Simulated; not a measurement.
**C3H4: vertical energies of changing the electron count**

What does it cost to change the electron count of C3H4? Aim: vertical energies of changing the electron count, for C3H4, run from a script. SMILES: C=C=C.

All numbers are computed with an electronic-structure code, driven from Python. Level of theory: B3LYP/aug-cc-pVDZ.

## Step 1: The structure

Bond lengths: C1–C2 1.297 Å, C2–C3 1.297 Å, C1–H4 1.084 Å, C1–H5 1.084 Å, C3–H6 1.084 Å, C3–H7 1.084 Å. Angles: C1–C2–C3 180.0°, C2–C1–H4 120.7°, C2–C1–H5 120.7°, H4–C1–H5 118.7°, C2–C3–H6 120.7°, C2–C3–H7 120.7°, H6–C3–H7 118.7°.

The script holds or builds the structure itself.

## Step 2: The script

ip_c3h4.py reads:

```python
import dft as az


def total_energy(molecule, charge=0, unpaired=0):
    calc = (
        molecule.calculation()
        .basis(gaussian="aug-cc-pVDZ")
        .functional("b3lyp")
        .scf(lower_state_search="light")
    )
    if charge:
        calc = calc.charge(charge)
    if unpaired:
        calc = calc.spin("collinear", total=unpaired)
    report = calc.run().report
    if report["published_state_doubts"]:
        print("  doubts:", report["published_state_doubts"])
    return report["free_energy_ev"]

geometry_ang = [
    ("C", (1.2972, 0.0084, -0.0004)),
    ("C", (0.0, 0.0, 0.0)),
    ("C", (-1.2972, -0.0084, 0.0004)),
    ("H", (1.8542, -0.6596, -0.647)),
    ("H", (1.8458, 0.6837, 0.646)),
    ("H", (-1.8544, 0.636, -0.6696)),
    ("H", (-1.8456, -0.6601, 0.6707)),
]
mol = az.Crystal.molecule()
for symbol, xyz in geometry_ang:
    mol = mol.atom(symbol, xyz)

parent = total_energy(mol, 0, 0)
cation = total_energy(mol, 1, 1)
print(f"E(N)   = {parent:.5f} eV")
print(f"E(N-1) = {cation:.5f} eV  (1 unpaired)")
print(f"vertical ionisation energy {cation - parent:.3f} eV")
anion = total_energy(mol, -1, 1)
print(f"E(N+1) = {anion:.5f} eV  (1 unpaired)")
print(f"vertical electron affinity {parent - anion:.3f} eV" + ("" if anion < parent else " (unbound in this basis)"))
print(f"fundamental gap IP - EA = {cation + anion - 2 * parent:.3f} eV")
```

## Step 3: The calls as engine input

The package turns the script's settings into the engine's input (first run):

```yaml
crystal:
  periodic: [false, false, false]
  atoms:
    - { symbol: C, position_ang: [1.2972, 0.0084, -0.0004] }
    - { symbol: C, position_ang: [0.0, 0.0, 0.0] }
    - { symbol: C, position_ang: [-1.2972, -0.0084, 0.0004] }
    - { symbol: H, position_ang: [1.8542, -0.6596, -0.647] }
    - { symbol: H, position_ang: [1.8458, 0.6837, 0.646] }
    - { symbol: H, position_ang: [-1.8544, 0.636, -0.6696] }
    - { symbol: H, position_ang: [-1.8456, -0.6601, 0.6707] }
basis:
  gaussian:
    orbitals: aug-cc-pVDZ
hamiltonian:
  xc: b3lyp
scf:
  lower_state_search: light
```

## Step 4: Launch

On the command line:

```console
$ python ip_c3h4.py
```

**Question.** What does it cost to change the electron count at this fixed geometry?

As calculated:

```
                  quantity      value
vertical ionisation energy  10.081 eV
vertical electron affinity  -0.614 eV
             runs compared          3
```

**Reading.** The ionisation energy is a difference of two total energies at the neutral geometry. Against the measured ionisation energy of C3H4, 9.65 eV (a printed reference work, data compilation, original work of 1997), the calculated 10.08 eV is off by +4.5 %. The calculated value is vertical, at the geometry of the script. The added electron isn't bound in this basis, so the negative affinity reflects the basis as much as the molecule. At this unrelaxed geometry removing an electron costs 10.08 eV and an added one is unbound in this basis (by 0.61 eV). What to keep in mind:
- The geometry is a force-field or estimated start, not a minimum of this method, and the basis set is short of its limit. All parts are taken at fixed geometry, without zero-point energy. At an unrelaxed start these energies can be a whole eV from those at the minimum, and a small affinity can change sign.
- b3lyp holds the VWN-RPA fit, as in Gaussian; the form of ORCA and Turbomole is b3lyp5.
- A negative electron affinity means that the anion is unbound here; its size hangs on the basis and tends to about zero as the basis grows, and so does its part in any gap built on it.

**Sources of the measured values.**

**Q: What is the geometry of the gas-phase molecule?**
A: Electron diffraction combined with infrared data gives equilibrium lengths of 1.3082 ± 0.001 Å for C=C and 1.076 ± 0.003 Å for C–H, with an equilibrium H–C–H angle of 118.2 ± 0.5° [2]. The thermally averaged r_g lengths at room temperature are 1.3129 ± 0.0009 Å and 1.102 ± 0.002 Å [2]. An optimised structure belongs beside the equilibrium set, since vibrational averaging lengthens C–H by 0.026 Å. The zero-point average angle, 118.3 ± 0.3° [2], agrees with the equilibrium one.

**Q: How much energy removes one electron?**
A: A reference work gives an adiabatic ionisation energy of 9.65 eV [4], slightly below the usual value of roughly 9.7 eV.

**Q: What is known of double ionisation?**
A: Electron-pair coincidence spectra of an effusive gas beam, taken with 40.8 and 100 eV photons, place the vertical energy of the first band at about 28.5 eV [3]. With the help of calculations, a substructure at 27.7 eV is assigned to the lowest triplet state of the dication, one at 28.6 eV to the lowest singlet and one at 29.5 eV to the second singlet [3]. Earlier charge-exchange experiments, quoted in the same paper, gave 28.2 ± 0.3 eV for the expected triplet ground state [3]. That agrees with the band as a whole but lies 0.5 eV above the substructure assigned to the triplet.

**Q: Where does triple ionisation begin?**
A: With 100 eV photons, the valence signal rises without structure from a possible onset near 50 eV, uncertain by almost 2 eV [3]. This is a threshold estimate, not a vertical energy.

**Q: Which thermochemical values are available?**
A: Reference works give a formation enthalpy of 191.3 kJ/mol for the ideal gas at 298 K [1] and a gas-phase proton affinity of 186.3 kcal/mol [5]. The latter belongs to an older scale, and later evaluations are about 1 kcal/mol lower.

Sources

[1] a printed reference work, on hydrocarbon photochemistry in outer planet atmospheres
[2] a printed reference work, on gas-phase structures of small organic molecules
[3] "Single photon double and triple ionisation of allene" (2021, arXiv:2108.12671)
[4] a printed reference work, on ionization energies and electron affinities of organic molecules
[5] a printed reference work, on ion-molecule reactions and isomeric ion reactivity

A printed reference work, data compilation, original work of 1997 reports, for the gas of C3H4: ionisation energy 9.65 eV (adiabatic).

Timing: 4 timed runs behind this (inputs of 7 atoms) took 2.3 to 36 s of wall time each, on one thread of Arm Neoverse V1. The hosts were shared, and the program was a development build.
